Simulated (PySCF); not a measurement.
# SiH (SMILES [SiH]) at UPBE0/def2-TZVPPD

What is the vertical doublet–quartet gap of SiH at UPBE0/def2-TZVPPD? The job is set up through a Python script.

The results are computed with PySCF 2.14.0.

11 further runs of the same task are left out: 1 that didn't finish, 10 set aside as unsound or not needed. Runs told in other sessions of the task aren't counted.

**Experimental background.**

Silylidyne, SiH: measured properties of the free radical

All values refer to the gas-phase diatomic molecule and, apart from the plasma measurement, describe its ground state. All are taken from reference works.

Electronic spectroscopy gives the rotational constant of the X ²Π state, B_e = 7.500 cm⁻¹ [5]. For ²⁸SiH this constant corresponds to the compiled bond lengths, which are 1.520 Å [2] and 1.521 Å [3].

For the vibration, molecular spectroscopy gives a harmonic wavenumber ω_e of 2045 cm⁻¹ for ²⁸SiH [4], while another compilation has 2041.8 cm⁻¹ [2]. Both are harmonic constants, so they compare directly with a calculated harmonic frequency and not with an anharmonic fundamental.

Laser-induced fluorescence detects the radical in silane or disilane plasmas, where it is excited from X ²Π to A ²Δ at 413 nm [6]. This corresponds to a photon energy of about 3.0 eV.

The compiled dissociation energy D₀ is 3.06 eV [4]. It is counted from the lowest vibrational level, so a well depth calculated without zero-point energy should be larger by roughly 0.13 eV, which far exceeds the last digit quoted.

Compiled thermochemical data give an enthalpy of formation from the elements of 376.6 ± 8.4 kJ/mol at 298 K [1]. That uncertainty, nearly 0.1 eV, limits how closely the value can test a calculated energy.

Sources

[1] a printed reference work, on enthalpies of formation of free radicals
[2] a printed reference work, on ab initio calculations of small molecule properties
[3] a printed reference work, on bond force constants and lengths of diatomic molecules
[4] a printed reference work, on spectroscopic constants of diatomic molecules
[5] a printed reference work, on spectroscopic constants of diatomic molecules
[6] a printed reference work, on laser-induced fluorescence detection of plasma species

The runs below aren't set against these values.

## 1. The structure to begin with

SiH has 2 atoms, charge 0, and is taken as a doublet. SMILES: `[SiH]`. The shape is that of a GFN2-xTB optimisation.

Bond lengths: Si1–H2 1.517 Å.

## 2. The energy at UPBE0/def2-TZVPPD

input.xyz reads:

```xyz
2
HSi
Si     0.000000     0.000000     0.000000
H      0.000000     0.000000     1.516560
```

input.py reads:

```python
from pyscf import gto, dft

mol = gto.M(
    atom='input.xyz',
    max_memory=1860,
    spin=1,
    charge=0,
    basis='def2-tzvppd',
    verbose=3,
)

mf = dft.UKS(mol, xc='pbe0')
mf.grids.level = 5
mf.conv_tol = 1e-10
mf.kernel()
if not mf.converged:
    mf = mf.newton().run(mf.mo_coeff, mf.mo_occ)

e_tot = mf.e_tot
print(f'total energy: {e_tot:.8f} hartree')
```

Started as:

```
$ OMP_NUM_THREADS=1 python input.py
```

Standard output:

```text
WARN: HOMO -0.127836187790722 >= LUMO -0.127836187790721

converged SCF energy = -289.864426305666  <S^2> = 0.75761222  2S+1 = 2.0075978
total energy: -289.86442631 hartree
```

Run time: 4.5 s. Hardware: 1 thread of Arm Neoverse V2, shared host; peak memory 0.31 GiB.

## 3. The quartet at the same level

run.py reads:

```python
from pyscf import gto, dft

mol = gto.M(
    atom='''
Si       0.000000       0.000000       0.000000
H        0.000000       0.000000       1.516560
''',
    spin=3,
    verbose=4,
    basis='def2-tzvppd',
    max_memory=1860,
)

mf = dft.UKS(mol)
mf.xc = 'pbe0'
mf.conv_tol = 1e-10
mf.grids.level = 5
mf.kernel()
if not mf.converged:
    mf = mf.newton().run(mf.mo_coeff, mf.mo_occ)

etot = mf.e_tot
print('Final energy', etot)
```

Started as:

```
$ OMP_NUM_THREADS=1 python run.py
```

Standard output:

```text
PySCF version 2.14.0

[INPUT] num. atoms = 2
[INPUT] num. electrons = 15
[INPUT] charge = 0
[INPUT] spin (= nelec alpha-beta = 2S) = 3
[INPUT] symmetry False subgroup None
[INPUT] Mole.unit = angstrom
[INPUT] Symbol           X                Y                Z      unit          X                Y                Z       unit  Magmom
[INPUT]  1 Si     0.000000000000   0.000000000000   0.000000000000 AA    0.000000000000   0.000000000000   0.000000000000 Bohr   0.0
[INPUT]  2 H      0.000000000000   0.000000000000   1.516560000000 AA    0.000000000000   0.000000000000   2.865883051470 Bohr   0.0

nuclear repulsion = 4.88505628058237
number of shells = 23
number of NR pGTOs = 88
number of NR cGTOs = 65
basis = def2-tzvppd
ecp = {}

******** <class 'pyscf.dft.uks.UKS'> ********
method = UKS
initial guess = minao
damping factor = 0
level_shift factor = 0
DIIS = <class 'pyscf.scf.diis.CDIIS'>
diis_start_cycle = 1
diis_space = 8
diis_damp = 0
SCF conv_tol = 1e-10
SCF conv_tol_grad = None
SCF max_cycles = 50
direct_scf = True
direct_scf_tol = 1e-13
number electrons alpha = 9  beta = 6
XC library pyscf.dft.libxc version 7.0.0
    S. Lehtola, C. Steigemann, M. J.T. Oliveira, and M. A.L. Marques.,  SoftwareX 7, 1–5 (2018)
XC functionals = pbe0
radial grids:
    Treutler-Ahlrichs [JCP 102, 346 (1995); DOI:10.1063/1.469408] (M4) radial grids

becke partition: Becke, JCP 88, 2547 (1988); DOI:10.1063/1.454033
pruning grids: <function nwchem_prune>
grids dens level: 5
symmetrized grids: False
atomic radii adjust function: <function treutler_atomic_radii_adjust>
small_rho_cutoff = 0
Set gradient conv threshold to 1e-05
tot grids = 67096
init E= -289.722494010208
[... the frontier-level lines of each cycle are left out ...]


cycle= 1 E= -289.796692796092  delta_E= -0.0742  |g|= 0.0982  |ddm|= 0.861
cycle= 2 E= -289.805465761213  delta_E= -0.00877  |g|= 0.0494  |ddm|= 0.224
cycle= 3 E= -289.806464848653  delta_E= -0.000999  |g|= 0.0112  |ddm|= 0.0584
cycle= 4 E= -289.806695263416  delta_E= -0.00023  |g|= 0.00391  |ddm|= 0.025
cycle= 5 E= -289.806737075294  delta_E= -4.18e-05  |g|= 0.00287  |ddm|= 0.0125
cycle= 6 E= -289.806747426574  delta_E= -1.04e-05  |g|= 0.000662  |ddm|= 0.00474
cycle= 7 E= -289.806748812067  delta_E= -1.39e-06  |g|= 0.000128  |ddm|= 0.00288
cycle= 8 E= -289.806748857989  delta_E= -4.59e-08  |g|= 1.45e-05  |ddm|= 0.000537
cycle= 9 E= -289.806748858482  delta_E= -4.93e-10  |g|= 1.99e-06  |ddm|= 5.02e-05
cycle= 10 E= -289.806748858487  delta_E= -4.89e-12  |g|= 5.8e-07  |ddm|= 4.57e-06
Extra cycle  E= -289.806748858487  delta_E= -2.27e-13  |g|= 4.29e-07  |ddm|= 1.58e-06
converged SCF energy = -289.806748858487  <S^2> = 3.7513079  2S+1 = 4.0006539
Final energy -289.8067488584869
```

It took 4.8 s on 1 thread of Arm Neoverse V2, shared host; peak memory 0.31 GiB.

## 4. Results

Level: UPBE0/def2-TZVPPD.

| quantity | value |
| --- | --- |
| doublet: total energy | -289.86443 Eh |
| doublet: dipole moment | 0.17 D |
| doublet: HOMO energy (highest over α and β) | -5.53 eV |
| doublet: LUMO energy (lowest over α and β) | -3.26 eV |
| doublet: ⟨S²⟩ | 0.758 |
| quartet: total energy | -289.80675 Eh |
| quartet: dipole moment | 0.00 D |
| quartet: HOMO energy (highest over α and β) | -5.93 eV |
| quartet: LUMO energy (lowest over α and β) | -4.75 eV |
| quartet: ⟨S²⟩ | 3.751 |
| vertical energy of the quartet above the doublet | 1.569 eV |

At this shape the quartet lies 1.57 eV (151 kJ/mol) above the doublet.
